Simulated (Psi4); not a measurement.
# SO3 (sulfur trioxide): M06-2X/6-311+G(d,p)

Aim: the energy change on altering one bond length of SO3 (sulfur trioxide) at M06-2X/6-311+G**, from 2 runs. 

The results are computed with Psi4 1.11.

7 further runs of the same task are left out: 6 that didn't finish, 1 set aside as unsound or not needed.

**Experimental background.**

Sulfur trioxide, SO₃, free molecule

The free SO₃ molecule is planar with D₃h symmetry, its three equivalent S–O bonds having strong multiple-bond character and a length of 1.4198 Å from infrared spectroscopy, a compiled value [8]. Removing one oxygen atom to leave SO₂ takes 342.7 kJ/mol in a reference compilation [7]. A static well depth exceeds the zero-kelvin dissociation energy by roughly 14 kJ/mol, the zero-point energy lost when the bond breaks.

For formation of the gas from the elements, reference works give enthalpies of −94.6 kcal/mol at 298.16 K [1], −94.39 kcal/mol at 298.15 K [2] and −395.4 kJ/mol [3]; these agree to within about 1 kJ/mol. The compiled standard molar entropy of the gas is 256.65 J/(mol K) at 298.15 K [4].

The electrons are firmly held, with a compiled first ionisation energy of 12.82 eV [6]. The oxygen atoms are only weakly basic: the compiled proton affinity is 588.3 kJ/mol [5], well below that of water.

The asymmetric stretch ν₃ is represented by an infrared band at 1396 cm⁻¹, assigned to SO₃ in an SO₂-containing mixed ice irradiated with soft X-rays at 50 K [9]. The same table also lists the band for unirradiated ice at 90 K [9], which makes its assignment to an irradiation product uncertain. It belongs in any case to a molecule in ice, and is a poor reference for the free molecule.

Sources

[1] a printed reference work, on thermodynamic properties and molecular dipole moments tables
[2] a printed reference work, on heats and free energies of formation of compounds
[3] a printed reference work, on standard thermodynamic properties of inorganic and organic substances
[4] a printed reference work, on thermochemical data of inorganic oxides and sulfates
[5] a printed reference work, on gas-phase proton affinities of small molecules
[6] a printed reference work, on ionisation energies of gas-phase atoms and small molecules
[7] a printed reference work, on melting points, boiling points and bond dissociation energies
[8] a printed reference work, on gas-phase molecular structures of inorganic molecules
[9] "The effect of broadband soft X-rays in SO2-containing ices: Implication on the photochemistry of ices towards young stellar objects" (2015, arXiv:1509.00237)

This is context; the session makes no direct comparison.

### Step 1. Starting point

SO3: 4 atoms, total charge 0, spin state singlet. SMILES: `O=S(=O)=O`. The shape is that of a PBE0-D4/def2-TZVP optimisation.

Bond lengths: O1–S2 1.419 Å, S2–O3 1.419 Å, S2–O4 1.419 Å. Angles: O1–S2–O3 120.0°, O1–S2–O4 120.0°, O3–S2–O4 120.0°.

### Step 2. Energy and forces at M06-2X/6-311+G(d,p)

File o3s.json:

```json
{
 "schema_name": "qcschema_input",
 "schema_version": 1,
 "molecule": {
  "schema_name": "qcschema_molecule",
  "schema_version": 2,
  "symbols": ["O", "S", "O", "O"],
  "geometry": [-2.11946013, -1.2937254, 1.01425381, 1.89e-05, -5.669e-05, -7.559e-05, 2.47353811, -0.61922546, 0.83234877, -0.35409688, 1.91300755, -1.84654588],
  "molecular_charge": 0,
  "molecular_multiplicity": 1,
  "fix_symmetry": "c1",
  "fix_com": true,
  "fix_orientation": true
 },
 "driver": "gradient",
 "model": {
  "method": "m06-2x",
  "basis": "6-311+G**"
 },
 "keywords": {
  "puream": true,
  "e_convergence": 1e-09,
  "d_convergence": 1e-08,
  "scf_type": "pk",
  "dft_radial_points": 99,
  "dft_spherical_points": 590,
  "scf_properties": ["QUADRUPOLE", "LOWDIN_CHARGES", "WIBERG_LOWDIN_INDICES"]
 }
}
```

Started as:

```sh
psi4 --qcschema o3s.json -n 1 --memory 2200MB
```

stdout:

```text
[...]
  Running in c1 symmetry.
[...]
  Nuclear repulsion =  184.488954521375945
[...]
  Multiplicity = 1
[...]
  Nalpha       = 20
  Nbeta        = 20
[...]
    Number of basis functions: 96
[...]
   @RKS iter   1:  -623.45671995603755    5.41129e-01   9.26232e-03 ADIIS/DIIS
[...]
   @RKS iter  10:  -623.73302800821034   -5.88898e-11   9.76343e-09 DIIS
[...]
    Orbital Energies [Eh]
    ---------------------
    Doubly Occupied:
       1A    -90.190274     2A    -19.717151     3A    -19.717150
       4A    -19.717114     5A     -8.536365     6A     -6.459289
       7A     -6.456887     8A     -6.456887     9A     -1.372399
      10A     -1.231027    11A     -1.231020    12A     -0.738299
      13A     -0.663180    14A     -0.637476    15A     -0.637474
      16A     -0.519191    17A     -0.519187    18A     -0.483797
      19A     -0.483790    20A     -0.436695
[...]
  @RKS Final Energy:  -623.73302800821034
   => Energetics <=
    Nuclear Repulsion Energy =            184.4889545213759448
    One-Electron Energy =               -1223.8907405003524218
    Two-Electron Energy =                 440.2614865381445384
    DFT Exchange-Correlation Energy =     -24.5927285673784688
    Empirical Dispersion Energy =           0.0000000000000000
    VV10 Nonlocal Energy =                  0.0000000000000000
    Total Energy =                       -623.7330280082104537
[...]
 Multipole Moments:
 ------------------------------------------------------------------------------------
     Multipole            Electronic (a.u.)      Nuclear  (a.u.)        Total (a.u.)
 ------------------------------------------------------------------------------------
 L = 1.  Multiply by 2.5417464519 to convert [e a0] to [Debye]
 Dipole X            :         -0.0000844            0.0001512            0.0000668
 Dipole Y            :          0.0003772           -0.0004535           -0.0000763
 Dipole Z            :          0.0006643           -0.0007558           -0.0000915
 Magnitude           :                                                    0.0001366
 L = 2.  Multiply by 1.3450342976 to convert [e a0^2] to [Debye ang]
 Quadrupole XX       :       -109.9315507           85.8870930          -24.0444577
 Quadrupole XY       :         -4.5289797            4.2634530           -0.2655267
[...]
  -Total Gradient:
     Atom            X                  Y                   Z
    ------   -----------------  -----------------  -----------------
       1        0.011807251720     0.007173421974    -0.005609652698
       2        0.000016971040    -0.000011982140    -0.000012420640
       3       -0.013766565454     0.003446793687    -0.004624211277
       4        0.001996891603    -0.010624182367     0.010266759072
[...]
```

The result, in JSON:

```text
{
 "driver": "gradient",
 "model": {
  "method": "m06-2x",
  "basis": "6-311+G**"
 },
 "success": true,
 "return_result": [0.011807251720017259, 0.007173421974237759, -0.005609652698454051, 1.697103975881165e-05, -1.1982139871863168e-05, -1.2420640246144726e-05, -0.013766565454367774, 0.003446793687145573, -0.004624211276732557, 0.001996891602568201, -0.0106241823672939, 0.010266759072255105],
 "properties": {
  "calcinfo_nbasis": 96,
  "calcinfo_nmo": 96,
  "calcinfo_nalpha": 20,
  "calcinfo_nbeta": 20,
  "calcinfo_natom": 4,
  "nuclear_repulsion_energy": 184.48895452137594,
  "return_energy": -623.7330280082103,
  "return_gradient": [0.011807251720017259, 0.007173421974237759, -0.005609652698454051, 1.697103975881165e-05, -1.1982139871863168e-05, -1.2420640246144726e-05, -0.013766565454367774, 0.003446793687145573, -0.004624211276732557, 0.001996891602568201, -0.0106241823672939, 0.010266759072255105],
  "scf_one_electron_energy": -1223.8907405003524,
  "scf_two_electron_energy": 440.26148653814454,
  "scf_xc_energy": -24.59272856737847,
  "scf_dipole_moment": [6.677690123790825e-05, -7.633945925800134e-05, -9.15348621357559e-05],
  "scf_total_energy": -623.7330280082103,
  "scf_total_gradient": [0.011807251720017259, 0.007173421974237759, -0.005609652698454051, 1.697103975881165e-05, -1.1982139871863168e-05, -1.2420640246144726e-05, -0.013766565454367774, 0.003446793687145573, -0.004624211276732557, 0.001996891602568201, -0.0106241823672939, 0.010266759072255105],
  "scf_iterations": 10
 }
}
```

Run time: 46 s. Hardware: 1 thread of Intel Xeon Platinum 8259CL at 2.50GHz (Skylake/Cascade Lake), shared host; peak memory 1 GiB.

### Step 3. The distorted shape at the same level

File o3s.dat:

```
memory 2.2 GB

molecule geom {
  0 1
  O     -2.467478    -1.506113     1.180838
  S      0.000010    -0.000030    -0.000040
  O      1.308940    -0.327680     0.440460
  O     -0.187380     1.012320    -0.977150
  symmetry c1
}

set {
  basis                6-311+G**
  reference            rks
  puream               true
  e_convergence        1e-09
  d_convergence        1e-08
  scf_type             pk
  dft_radial_points    99
  dft_spherical_points 590
}

E, wfn = gradient('m06-2x', return_wfn=True)
oeprop(wfn, 'MAYER_INDICES', 'DIPOLE', 'QUADRUPOLE', title='M06-2X')
```

Started as:

```sh
psi4 -n 1 o3s.dat o3s.out
```

o3s.out:

```text
[...]
  Running in c1 symmetry.
[...]
  Nuclear repulsion =  147.737601243674021
[...]
  Multiplicity = 1
[...]
  Nalpha       = 20
  Nbeta        = 20
[...]
    Number of basis functions: 96
[...]
   @RKS iter   1:  -622.62269188218204    4.05348e-01   1.23306e-02 DIIS/ADIIS
[...]
   @RKS iter  16:  -623.53453422217331   -5.45697e-12   3.27652e-09 DIIS
[...]
    Orbital Energies [Eh]
    ---------------------
    Doubly Occupied:
       1A    -90.113148     2A    -19.780043     3A    -19.704515
       4A    -19.704494     5A     -8.465671     6A     -6.386098
       7A     -6.385344     8A     -6.381881     9A     -1.314476
      10A     -1.212791    11A     -1.078665    12A     -0.748913
      13A     -0.609525    14A     -0.603133    15A     -0.602112
      16A     -0.466980    17A     -0.466519    18A     -0.463376
      19A     -0.460262    20A     -0.422039
[...]
  @RKS Final Energy:  -623.53453422217331
   => Energetics <=
    Nuclear Repulsion Energy =            147.7376012436740211
    One-Electron Energy =               -1151.7948661424666170
    Two-Electron Energy =                 404.9790357647439123
    DFT Exchange-Correlation Energy =     -24.4563050881245836
    Empirical Dispersion Energy =           0.0000000000000000
    VV10 Nonlocal Energy =                  0.0000000000000000
    Total Energy =                       -623.5345342221733063
[...]
  -Total Gradient:
     Atom            X                  Y                   Z
    ------   -----------------  -----------------  -----------------
       1       -0.005784747078    -0.003530687487     0.002768596456
       2        0.026833793648     0.016372641778    -0.012832611398
       3       -0.023457842666     0.005220979629    -0.007277513537
       4        0.002492113963    -0.018012008447     0.017301746036
[...]
 Multipole Moments:
 ------------------------------------------------------------------------------------
     Multipole            Electronic (a.u.)      Nuclear  (a.u.)        Total (a.u.)
 ------------------------------------------------------------------------------------
 L = 1.  Multiply by 2.5417464519 to convert [e a0] to [Debye]
 Dipole X            :         -0.3906559            0.0045192           -0.3861368
 Dipole Y            :         -0.2385301            0.0027579           -0.2357722
 Dipole Z            :          0.1868990           -0.0021632            0.1847358
 Magnitude           :                                                    0.4886896
 L = 2.  Multiply by 1.3450342976 to convert [e a0^2] to [Debye ang]
 Quadrupole XX       :       -237.0894152          213.5380951          -23.5513201
 Quadrupole XY       :        -81.5421157           82.1790236            0.6369079
[...]
```

Run time: 40 s. Hardware: 1 thread of Intel Xeon Platinum 8259CL at 2.50GHz (Skylake/Cascade Lake), shared host; peak memory 0.93 GiB.

### Step 4. What came out

Level: M06-2X/6-311+G**.

```
                                                         quantity          value
                                        first shape: total energy  -623.73303 Eh
                                       first shape: dipole moment         0.00 D
                                         first shape: HOMO energy      -11.88 eV
                                         first shape: LUMO energy       -1.82 eV
                                       first shape: HOMO–LUMO gap       10.07 eV
                            first shape: largest force on an atom     0.768 eV/Å
                                    distorted shape: total energy  -623.53453 Eh
                                   distorted shape: dipole moment         1.24 D
                                     distorted shape: HOMO energy      -11.48 eV
                                     distorted shape: LUMO energy       -5.73 eV
                                   distorted shape: HOMO–LUMO gap        5.75 eV
                        distorted shape: largest force on an atom     1.746 eV/Å
energy change with the O1–S2 bond stretched from 1.419 to 3.123 Å       5.401 eV
```

**Reading.** With the O1–S2 bond stretched from 1.419 to 3.123 Å the energy rises by 5.40 eV (521 kJ/mol). The first shape isn't relaxed at this level, so the change isn't measured from a minimum. A restricted reference can't describe the breaking bond well at this length. The largest force (first shape) is 0.77 eV/Å: the shape isn't a stationary point for this species at this level.
